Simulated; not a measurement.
# SiC: a relaxation, part 2 of 2

The task: find the equilibrium cell of SiC, and whether it has a gap.

unnamed code; DFT HSE06, scalar-relativistic, plane waves, PAW. The steps go on from the part before.

## Step 3: Full relaxation

input.yaml

```yaml
crystal:
  lattice:
    - [3.07662101, 0.0, 0.0]
    - [-1.53831051, 2.66443195, 0.0]
    - [0.0, 0.0, 15.09808432]
  atoms:
    - { symbol: Si, position: [0.33333333, 0.66666667, 0.83298615] }
    - { symbol: Si, position: [0.66666667, 0.33333333, 0.33298615] }
    - { symbol: Si, position: [0.66666667, 0.33333333, 0.6665006] }
    - { symbol: Si, position: [0.33333333, 0.66666667, 0.1665006] }
    - { symbol: Si, position: [0.0, 0.0, 0.49972942] }
    - { symbol: Si, position: [0.0, 0.0, 0.99972942] }
    - { symbol: C, position: [0.0, 0.0, 0.87436641] }
    - { symbol: C, position: [0.0, 0.0, 0.37436641] }
    - { symbol: C, position: [0.33333333, 0.66666667, 0.70799678] }
    - { symbol: C, position: [0.66666667, 0.33333333, 0.20799678] }
    - { symbol: C, position: [0.66666667, 0.33333333, 0.54152164] }
    - { symbol: C, position: [0.33333333, 0.66666667, 0.04152164] }
basis:
  ecutwfc: 420
kpoints:
  mp_grid: { grid: [12, 12, 2] }
hamiltonian:
  xc: hse06
scf:
  occupations: { method: gaussian, width: 0.02 }
output:
  forces: true
  stress: true
  eigenvalues: true
  write_density: true
  write_potential: true
  elf: true
  volumetric_format: npy
relax:
  adjacent_minimum: "off"
  f_tol: 0.005
  max_steps: 80
  cell: { stress_tol: 0.05 }
```

The run is started by

```bash
dft run input.yaml --threads 8 --pin off --max-ram 20480MiB --backend cpu --events-out ev --progress --plain --runs-dir out
```

What it wrote:

```text
Warning: RAYON_NUM_THREADS=8 ignored (pool sized by the plan → 8); use --threads N
Engine: dft, x86_64-unknown-linux-gnu
Pseudopotentials: kind: paw
Pseudopotential: Si, paw, valence charge 4, recommended cutoff 420 eV (normal), Si.paw
Pseudopotential: C, paw, valence charge 4, recommended cutoff 420 eV (normal), C.paw
Functional definition: HSE06
  parameter a = 0.25
  parameter omega = 0.11/bohr
  exchange = pbe_x - a*pbe_x_sr(omega) + a*exact_x_sr(omega)
  correlation = pbe_c
Crystal: 12 atoms, lattice volume = 123.766 Å³
Basis set: ecut = 420 eV, 2415 PW (Γ), exchange–correlation on 48×48×216 points (8 copies of the dense FFT grid, shifted against one another)
Bands: 36, of which v1, the nominal top of the filled ones, is band 24 counted from 1 (23 counted from 0)
Symmetry: 12 space group operations
Space group: P63mc (ITA 186), of the structure as read, at distance tolerance 5.0e-5 Å
k-points: 38 of 288
Non-local potential: Si, projectors of the file, l = 0: 2, l = 1: 2, l = 2: 2
Non-local potential: C, projectors of the file, l = 0: 2, l = 1: 2, l = 2: 1
PAW form: soft (Blöchl's): semilocal exchange-correlation on the pseudo side does not see the compensation charge
PAW frozen core: Si, regenerated for the run's functional, and the local potential with it (the file was generated under x = pbe(κ = 0.804, μ = 0.2195149727645171), c = pbe(β = 0.06672455060314922))
PAW frozen core: C, regenerated for the run's functional, and the local potential with it (the file was generated under x = pbe(κ = 0.804, μ = 0.2195149727645171), c = pbe(β = 0.06672455060314922))
PAW one-centre angular grid: Si, 110 points (default); XC on 64 Gauss nodes
PAW one-centre angular grid: C, 110 points (default); XC on 64 Gauss nodes
Initial density: superposition of atomic densities (neutral atoms: chi_scale 0, normalization atom), corrected by the library's trained network
Initial wavefunctions: pseudopotential atomic-orbital guess
Functional: x = pbe(κ = 0.804, μ = 0.2195149727645171), c = pbe(β = 0.06672455060314922), warm-up for x = pbe(κ = 0.804, μ = 0.2195149727645171) + 0.25 (exact − pbe) at short range (hse, ω = 0.20786987370883472 Å⁻¹), c = pbe(β = 0.06672455060314922); HSE06 as pw.x's `hse` composes it (authors' and Libxc's form: `xc: wpbeh`)
SCF iter   1: F=—  HF=-5322.918579 eV  |F-HF|=—  |Δ(HF+E_count)|=         —  Δρ=2.37e-3  dr2=6.88e-3  ethr=1.77e-3  ⟨swp⟩=11.4  Hψ=7694  notcnv=0
preconditioner: auto → none  [insulator: Δε(μ)=1.999 eV  Ē_g=11.967 eV  σ=0.020 eV  W_gap=1.00  n_scr=10 (ndim 8)  ℏωp=23.1 eV  f_vac=0.000  D(μ)=0.00/eV (n_scr^D=0)]
iter 2 solved again at ethr=9.01e-7 eV; its pass at ethr=1.43e-5 eV (dr2=4.33e-4 eV) is discarded
SCF iter   2: F=—  HF=-5322.918138 eV  |F-HF|=—  |Δ(HF+E_count)|=   4.41e-4  Δρ=7.79e-4  dr2=4.32e-4  ethr=9.01e-7  ⟨swp⟩=2.2  Hψ=6454  notcnv=0  defer=4
SCF iter   3: F=—  HF=-5322.918414 eV  |F-HF|=—  |Δ(HF+E_count)|=   2.76e-4  Δρ=2.37e-4  dr2=3.10e-5  ethr=8.99e-7  ⟨swp⟩=2.2  Hψ=2314  notcnv=0  defer=1
SCF iter   4: F=—  HF=-5322.918470 eV  |F-HF|=—  |Δ(HF+E_count)|=   5.69e-5  Δρ=5.18e-5  dr2=3.31e-6  ethr=6.45e-8  ⟨swp⟩=3.7  Hψ=3234  notcnv=0  defer=2
SCF iter   5: F=—  HF=-5322.918470 eV  |F-HF|=—  |Δ(HF+E_count)|=   2.56e-8  Δρ=9.94e-6  dr2=2.45e-7  ethr=6.90e-9  ⟨swp⟩=3.1  Hψ=2903  notcnv=0  defer=2
SCF iter   6: F=—  HF=-5322.918470 eV  |F-HF|=—  |Δ(HF+E_count)|=   4.82e-9  Δρ=4.21e-6  dr2=2.44e-8  ethr=5.11e-10  ⟨swp⟩=3.1  Hψ=3077  notcnv=0  defer=1
SCF iter   7: F=—  HF=-5322.918470 eV  |F-HF|=—  |Δ(HF+E_count)|=   3.37e-9  Δρ=1.43e-6  dr2=2.49e-9  ethr=5.09e-11  ⟨swp⟩=3.0  Hψ=2574  notcnv=0  defer=1
SCF iter   8: F=-5322.918470 eV  HF=-5322.918470 eV  |F-HF|=2.36e-11  |Δ(HF+E_count)|=  9.91e-11  Δρ=1.57e-7  dr2=4.60e-11  ethr=5.19e-12  ⟨swp⟩=3.4  Hψ=3205  notcnv=0  defer=1
SCF 1 converged in 8 iterations: F = -5322.918470 eV  dr2 = 4.60e-11
Initial density: handed on by an earlier stage of this run
Initial wavefunctions: those handed on with the density
Functional: x = pbe(κ = 0.804, μ = 0.2195149727645171) + 0.25 (exact − pbe) at short range (hse, ω = 0.20786987370883472 Å⁻¹), c = pbe(β = 0.06672455060314922); HSE06 as pw.x's `hse` composes it (authors' and Libxc's form: `xc: wpbeh`)
Exchange kernel: α = 0.2500, screened, ω = 0.2079 Å⁻¹, Wigner–Seitz truncation, v(0) = 1046.9314 eV·Å³, q-mesh 12×12×2, nearest image of the exchange supercell L = 30.20 Å, pair-density grid 15×15×72, without the augmentation charges, whose exchange is taken in its separable form by FFT convolution over the k-point mesh (sized by the pseudopotential files, 18×18×108 at the most), smooth part of the exact exchange by density-matrix convolution
Frozen-core exchange: fock
iter 1 solved again at ethr=4.16e-5 eV; its pass at ethr=1.00e-1 eV (dr2=2.00e-2 eV) is discarded
SCF iter   1: F=—  HF=-5326.757458 eV  |F-HF|=—  |Δ(HF+E_count)|=         —  Δρ=5.66e-3  dr2=2.32e-2  ethr=4.16e-5  ⟨swp⟩=5.8  Hψ=7730  notcnv=0
preconditioner: auto → none  [insulator: Δε(μ)=2.883 eV  Ē_g=13.747 eV  σ=0.020 eV  W_gap=1.00  n_scr=10 (ndim 8)  ℏωp=23.1 eV  f_vac=0.000  D(μ)=0.00/eV (n_scr^D=0)]
SCF iter   2: F=—  HF=-5326.748698 eV  |F-HF|=—  |Δ(HF+E_count)|=   8.76e-3  Δρ=2.59e-3  dr2=5.38e-3  ethr=4.16e-5  ⟨swp⟩=2.0  Hψ=2736  notcnv=0
SCF iter   3: F=—  HF=-5326.761593 eV  |F-HF|=—  |Δ(HF+E_count)|=   1.29e-2  Δρ=6.18e-4  dr2=4.44e-4  ethr=8.36e-6  ⟨swp⟩=4.1  Hψ=3604  notcnv=0
SCF iter   4: F=—  HF=-5326.761473 eV  |F-HF|=—  |Δ(HF+E_count)|=   1.21e-4  Δρ=1.72e-4  dr2=5.13e-5  ethr=8.12e-7  ⟨swp⟩=3.0  Hψ=3056  notcnv=0
SCF iter   5: F=—  HF=-5326.761630 eV  |F-HF|=—  |Δ(HF+E_count)|=   1.57e-4  Δρ=1.04e-4  dr2=1.17e-5  ethr=7.33e-8  ⟨swp⟩=4.1  Hψ=3620  notcnv=0
SCF iter   6: F=-5326.761626 eV  HF=-5326.761626 eV  |F-HF|=7.24e-7  |Δ(HF+E_count)|=   3.61e-6  Δρ=2.28e-5  dr2=1.53e-6  ethr=2.31e-8  ⟨swp⟩=2.3  Hψ=2325  notcnv=0
SCF 2 stopped early in 6 iterations: F = -5326.761626 eV  dr2 = 1.53e-6
  Residual-converged pass: ⟨swp⟩=4.0  Hψ=3943  notcnv=0  max |occ|·‖R‖ = 6.1e-6 eV (tolerance 6.7e-6 eV)  dr2=1.53e-6  dr2_onsite=1.07e-8  max |Δocc| = 0.0e0
hybrid outer 1: dexx = +1.619e-2 eV, tail = 1.64e-5 eV
Exchange kernel: α = 0.2500, screened, ω = 0.2079 Å⁻¹, Wigner–Seitz truncation, v(0) = 1046.9314 eV·Å³, q-mesh 12×12×2, nearest image of the exchange supercell L = 30.20 Å, pair-density grid 15×15×72, without the augmentation charges, whose exchange is taken in its separable form by FFT convolution over the k-point mesh (sized by the pseudopotential files, 18×18×108 at the most), smooth part of the exact exchange by density-matrix convolution
Frozen-core exchange: fock
SCF iter   1: F=—  HF=-5326.761498 eV  |F-HF|=—  |Δ(HF+E_count)|=         —  Δρ=1.80e-5  dr2=8.58e-7  ethr=1.71e-7  ⟨swp⟩=6.4  Hψ=4033  notcnv=0
preconditioner: auto → none  [insulator: Δε(μ)=2.913 eV  Ē_g=13.756 eV  σ=0.020 eV  W_gap=1.00  n_scr=10 (ndim 8)  ℏωp=23.1 eV  f_vac=0.000  D(μ)=0.00/eV (n_scr^D=0)]
SCF iter   2: F=—  HF=-5326.761498 eV  |F-HF|=—  |Δ(HF+E_count)|=   3.86e-8  Δρ=9.64e-6  dr2=1.99e-7  ethr=1.41e-9  ⟨swp⟩=3.1  Hψ=2962  notcnv=0
SCF iter   3: F=—  HF=-5326.761498 eV  |F-HF|=—  |Δ(HF+E_count)|=   4.98e-8  Δρ=5.69e-6  dr2=2.33e-8  ethr=3.93e-10  ⟨swp⟩=3.2  Hψ=2566  notcnv=0  defer=2
SCF iter   4: F=—  HF=-5326.761498 eV  |F-HF|=—  |Δ(HF+E_count)|=   1.44e-9  Δρ=3.02e-6  dr2=4.04e-9  ethr=3.93e-11  ⟨swp⟩=3.2  Hψ=2441  notcnv=0
SCF iter   5: F=—  HF=-5326.761498 eV  |F-HF|=—  |Δ(HF+E_count)|=   9.61e-9  Δρ=1.04e-6  dr2=3.08e-9  ethr=6.25e-12  ⟨swp⟩=3.8  Hψ=3285  notcnv=0
SCF iter   6: F=—  HF=-5326.761498 eV  |F-HF|=—  |Δ(HF+E_count)|=  5.87e-10  Δρ=2.47e-7  dr2=1.49e-10  ethr=6.16e-12  ⟨swp⟩=3.1  Hψ=2502  notcnv=0  defer=1
SCF iter   7: F=-5326.761498 eV  HF=-5326.761498 eV  |F-HF|=4.55e-12  |Δ(HF+E_count)|=  2.00e-11  Δρ=6.85e-8  dr2=1.96e-11  ethr=1.00e-12  ⟨swp⟩=2.4  Hψ=2309  notcnv=0
SCF 3 converged in 7 iterations: F = -5326.761498 eV  dr2 = 1.96e-11
  Residual-converged pass: ⟨swp⟩=3.8  Hψ=2992  notcnv=0  max |occ|·‖R‖ = 2.3e-7 eV (tolerance 2.3e-7 eV)  dr2=2.00e-11  dr2_onsite=1.73e-13  max |Δocc| = 0.0e0
hybrid outer 2: dexx = +1.601e-7 eV, tail = 3.20e-9 eV, Δε = 8.61e-4 eV (about 1.36e-5 eV left of the loop's levels), ΔF = 1.08e-3 eV/Å (tail 1.33e-4)
Exchange kernel: α = 0.2500, screened, ω = 0.2079 Å⁻¹, Wigner–Seitz truncation, v(0) = 1046.9314 eV·Å³, q-mesh 12×12×2, nearest image of the exchange supercell L = 30.20 Å, pair-density grid 15×15×72, without the augmentation charges, whose exchange is taken in its separable form by FFT convolution over the k-point mesh (sized by the pseudopotential files, 18×18×108 at the most), smooth part of the exact exchange by density-matrix convolution
Frozen-core exchange: fock
SCF iter   1: F=—  HF=-5326.761498 eV  |F-HF|=—  |Δ(HF+E_count)|=         —  Δρ=8.31e-7  dr2=5.39e-10  ethr=3.33e-11  ⟨swp⟩=10.8  Hψ=5677  notcnv=0
SCF iter   2: F=-5326.761498 eV  HF=-5326.761498 eV  |F-HF|=5.46e-12  |Δ(HF+E_count)|=  1.69e-10  Δρ=1.09e-7  dr2=1.11e-11  ethr=1.03e-12  ⟨swp⟩=3.0  Hψ=2937  notcnv=0
SCF 4 converged in 2 iterations: F = -5326.761498 eV  dr2 = 1.11e-11
  Residual-converged pass: ⟨swp⟩=3.0  Hψ=3043  notcnv=0  max |occ|·‖R‖ = 2.2e-7 eV (tolerance 2.3e-7 eV)  dr2=1.08e-11  dr2_onsite=4.44e-13  max |Δocc| = 0.0e0
hybrid outer 3: dexx = +6.676e-11 eV, tail = 2.43e-11 eV, Δε = 8.15e-6 eV (about 7.21e-7 eV left of the loop's levels), ΔF = 1.04e-5 eV/Å (tail 1.45e-5)
relax step   1: F+E_penalty+E_count = -5326.76149787 eV  Δ(F+E_penalty+E_count) = +0.000e0 eV  max|allowed force component| = 1.410e-2 eV/Å  Δτ_max = 0.0000 Å  P = -0.760 GPa  Ω = 123.766 Å³  (23 SCF iters, accepted)
[... 27 lines left out ...]
relax step   2: F+E_penalty+E_count = -5326.76262239 eV  Δ(F+E_penalty+E_count) = -1.125e-3 eV  max|allowed force component| = 5.606e-3 eV/Å  Δτ_max = 0.0006 Å  P = -0.332 GPa  Ω = 123.539 Å³  energy of the carried Pulay correction = +3.314e-4 eV  (12 SCF iters, accepted)
[... 26 lines left out ...]
relax step   3: F+E_penalty+E_count = -5326.76307098 eV  Δ(F+E_penalty+E_count) = -4.486e-4 eV  max|allowed force component| = 1.187e-3 eV/Å  Δτ_max = 0.0003 Å  P = +0.024 GPa  Ω = 123.352 Å³  energy of the carried Pulay correction = +6.039e-4 eV  (11 SCF iters, accepted)
[... 23 lines left out ...]
relax step   4: F+E_penalty+E_count = -5326.76306025 eV  Δ(F+E_penalty+E_count) = +1.073e-5 eV  max|allowed force component| = 3.883e-3 eV/Å  Δτ_max = 0.0000 Å  P = +0.000 GPa  Ω = 123.364 Å³  energy of the carried Pulay correction = +5.863e-4 eV  (9 SCF iters, accepted)
[... 21 lines left out ...]
relax step   5: F+E_penalty+E_count = -5326.76250919 eV  Δ(F+E_penalty+E_count) = +5.511e-4 eV  max|allowed force component| = 3.879e-3 eV/Å  Δτ_max = 0.0000 Å  P = -0.008 GPa  Ω = 123.364 Å³  stress off target by 1.99e-2 GPa  SCF on the basis re-selected at this cell (its energy is not comparable with the rows above)  (8 SCF iters)
basis re-selected at this cell: Δ(F+E_penalty+E_count) = +5.511e-4 eV, ΔP = -0.009 GPa vs the last step (what re-selecting the basis moved, of the pressure what is left beyond the Pulay correction that the steps carried, after the strain that the cell walked since its last selection, with what the two solves' SCF thresholds leave and, on support functions, any second-order correction that the steps lacked; it is no measure of the basis error at this ecutwfc). This SCF's stress stands 1.99e-2 GPa from its target on what of the cell is left free (relax.cell.stress_tol is 5.00e-2 GPa) and its largest allowed force component is 3.88e-3 eV/Å (relax.f_tol is 5.00e-3 eV/Å): within both
hybrid SCF converged: 2 outer / 8 inner (+0 warm-up), last move |dexx| = 7.39e-13 eV, tail = 7.93e-13 eV
Stability not checked: this state was not tested for a lower state beside it, because the functional holds exact exchange (a hybrid, or Hartree-Fock), whose exchange loop this test does not read (fock_operator; see scf.lower_state_search)
Free energy (F): -5326.762509 eV
Frozen-core exchange: fock
Harris-Foulkes:  -5326.762509 eV  (|F-HF|=9.09e-13)
Internal energy: -5326.762509 eV  (E = F + TS)
E sigma→0 (E₀):  -5326.762509 eV
Fermi energy:    10.460163 eV
--- Per-component energies (eV) ---
  E_band       = 117.672973
  E_kinetic    = 816.264761
  E_local      = -619.071569  (includes V_loc(G=0)·N_el)
  E_nonlocal   = 303.867494
  E_hartree    = 193.267170
  E_xc         = -514.900960
  E_vxc        = -530.843351  (∫ρ·V_xc dr)
  E_exx        = -91.380530  (= α·E_x^exact, valence–valence)
  E_paw        = -3702.851847  (= ΣΔE_a)
  E_vpaw       = -56.317722  (= ΣTr[D̂ρ^β])
  E_aug_tail   = 0.000083  (compensation charges beyond the density's cutoff)
  E_ewald      = -1711.499103
  E_core_change = -0.458007  (= ΣΔE_core)
  E_smearing   = -0.000000  (= −TS)
  E_closure    = -0.000000  (closes the sum)
  Σ components = -5326.762509   (vs F -5326.762509, Δ=0.00e0)
--- Forces (eV/Å), atoms counted from 1 ---
  atom   1  Si     0.00000000    -0.00000000     0.00387700
  atom   2  Si    -0.00000000     0.00000000     0.00387700
  atom   3  Si     0.00000000    -0.00000000     0.00320665
  atom   4  Si    -0.00000000     0.00000000     0.00320665
  atom   5  Si     0.00000000    -0.00000000     0.00331785
  atom   6  Si    -0.00000000     0.00000000     0.00331785
  atom   7  C     -0.00000000     0.00000000    -0.00387968
  atom   8  C      0.00000000    -0.00000000    -0.00387968
  atom   9  C     -0.00000000     0.00000000    -0.00372660
  atom  10  C      0.00000000    -0.00000000    -0.00372660
  atom  11  C     -0.00000000     0.00000000    -0.00279924
  atom  12  C      0.00000000    -0.00000000    -0.00279924
  max |Σ_I F_I| component: 8.05e-6 eV/Å
--- Stress (GPa, compression-positive) ---
       -0.019913      -0.000000       0.000000
        0.000000      -0.019913       0.000000
        0.000000       0.000000       0.014818
  P = ⅓ Tr σ = -0.0083 GPa (-0.083 kbar)
--- Band table (eV; the first three rows and the last of 38) ---
  k-point 0: bands = ["-8.0841", "-7.5138", "-7.4770", "-5.8448", "-5.8170", "-4.2115", "-0.4338", "2.1354", "2.1777", "6.3582", "6.3917", "7.7395", "7.7395", "7.9451", "7.9451", "8.0688", "8.0688", "8.5822", "8.5822", "8.6742", "8.6742", "8.9693", "9.0025", "9.0025", "15.4181", "15.5968", "16.0305", "16.5733", "16.6607", "16.9874", "17.2032", "17.2032", "17.4580", "17.4580", "17.7116", "17.7712"]
[... 3 lines left out ...]
--- Relaxed structure (4 steps of the walk, 4 accepted, 1 SCFs on fresh bases) ---
  F+E_penalty+E_count = -5326.76250919 eV   max|allowed force component| = 3.879e-3 eV/Å   (the final SCF, on the basis selected at the relaxed cell)
  cell:  # Å, volume = 123.3643 Å³
    - [3.0736573244927956, 2.8839704716381776e-9, -1.2402930641244511e-36]
    - [-1.5368286647439895, 2.6618653240968855, -1.3749989977387648e-33]
    - [-6.082748600173174e-36, -7.794984011907633e-33, 15.078143162238078]
  atoms:
    - { symbol: Si, position: [0.33333333333333337, 0.6666666666666667, 0.8330181130845261] }
    - { symbol: Si, position: [0.6666666666666665, 0.33333333333333337, 0.333018113084526] }
    - { symbol: Si, position: [0.6666666666666665, 0.33333333333333337, 0.666498320835216] }
    - { symbol: Si, position: [0.33333333333333337, 0.6666666666666667, 0.16649832083521585] }
    - { symbol: Si, position: [-1.6186695951549352e-34, 3.0921035290239544e-34, 0.4997106125753725] }
    - { symbol: Si, position: [2.872756489523644e-34, -4.6180776145721995e-34, 0.9997106125753726] }
    - { symbol: C, position: [-1.0240099121618398e-33, 1.9235299348253695e-33, 0.8743683111254076] }
    - { symbol: C, position: [1.2187064728658843e-33, -1.3532970419461337e-33, 0.37436831112540736] }
    - { symbol: C, position: [0.33333333333333337, 0.6666666666666667, 0.7080055840960827] }
    - { symbol: C, position: [0.6666666666666665, 0.33333333333333337, 0.20800558409608266] }
    - { symbol: C, position: [0.6666666666666665, 0.33333333333333337, 0.5415000582833958] }
    - { symbol: C, position: [0.33333333333333337, 0.6666666666666667, 0.04150005828339569] }
```

Run time: 3.2 min. Hardware: 8 threads of Intel Xeon 6975P-C (Granite Rapids), shared host; peak memory 5.7 GiB.

Step by step:

| step | energy from step 1 (eV/cell) | largest force component (eV/Å) | pressure (GPa) | volume (Å³) |
| --- | --- | --- | --- | --- |
| 1 | 0.0000 | 0.0141 | -0.76 | 123.77 |
| 2 | -0.0011 | 0.0056 | -0.33 | 123.54 |
| 3 | -0.0016 | 0.0012 | 0.02 | 123.35 |
| 4 | -0.0016 | 0.0039 | 0.00 | 123.36 |
| 5 | -0.0010 | 0.0039 | -0.01 | 123.36 |

Step 1 is the start. Step 5 repeats the geometry before it on a plane-wave basis chosen anew for that cell, so its energy need not be comparable with the rows above.

|  | before | after | change |
| --- | --- | --- | --- |
| a (Å) | 3.077 | 3.074 | -0.1 % |
| b (Å) | 3.077 | 3.074 | -0.1 % |
| c (Å) | 15.098 | 15.078 | -0.1 % |
| volume (Å³/atom) | 10.31 | 10.28 | -0.3 % |
| shortest distance (Å) | 1.883 | 1.881 | -0.1 % |
| space group (0.01 Å) | P6_3mc | P6_3mc | same |

The run keeps the 12 symmetry operations of the start, so it could not have lowered the symmetry.

Density in a lattice plane of the grid's cell (edges 3.07 and 15.08 Å, at 0.000 of the third edge), which holds Si and C.

Ten even steps from '0' (0.04 e/Å³) to '9' (1.72 e/Å³):
```
320002
961016
962126
111111
001110
002520
001210
000100
112221
012121
320002
961016
962126
111111
001110
002520
001210
000100
112221
012121
```
Columns run along the first of these edges and rows up along the second, over one cell in 6 and 20 even steps from the bottom left corner. Atoms in the plane (fractional): Si at (1.00, 0.50), Si at (0.00, 1.00), C at (1.00, 0.87), C at (0.00, 0.37).

ELF in the same plane.

Ten even steps from ' ' (0.01) to '@' (0.92):
```
@@##::  ::##
++##**..**##
--%%%%--%%%%
==----::----
    ==**==  
  ::%%@@%%::
  ..++##++..
  ..::==::..
..++##**##++
++--%%##%%--
@@##::  ::##
++##**..**##
--%%%%--%%%%
==----::----
    ==**==  
  ::%%@@%%::
  ..++##++..
  ..::==::..
..++##**##++
++--%%##%%--
```
Columns run along the first of these edges and rows up along the second, over one cell in 6 and 20 even steps from the bottom left corner. Atoms in the plane (fractional): Si at (1.00, 0.50), Si at (0.00, 1.00), C at (1.00, 0.87), C at (0.00, 0.37).

Both are smooth fields of the valence electrons: close to the nuclei they are not physical.

Maxima of ELF outside the ion cores: 0.94 on the C–Si line, 0.9 Å from C.

## Step 4: Summary of results

This closing draws on all 2 parts. Changes of volume or cell count from the first structure of part 1.

```
                      quantity                                                                        value
                  relaxed cell  a = 3.074 Å, b = 3.074 Å, c = 15.078 Å, α = 90.00°, β = 90.00°, γ = 120.00°
          space group (0.01 Å)                                                             P6_3mc (No. 186)
                        volume                                                                10.28 Å³/atom
energy, smearing taken to zero                                                            -443.8969 eV/atom
               gap on the mesh                                                                      2.92 eV
            remaining pressure                                                                    -0.01 GPa
```

What this shows: The volume hardly moved (-0.3 %). Measured lattice constant a of SiC: 3.0806 Å (300 K; a printed reference work, textbook). This calculation gives 3.074 Å (-0.2 %). Against the measured lattice constant c of SiC, 15.1173 Å (300 K; a printed reference work, textbook), the calculated 15.078 Å is off by -0.3 %. That is the cell relaxed with HSE06, without thermal expansion or zero-point motion. The mesh shows a gap of 2.92 eV. 
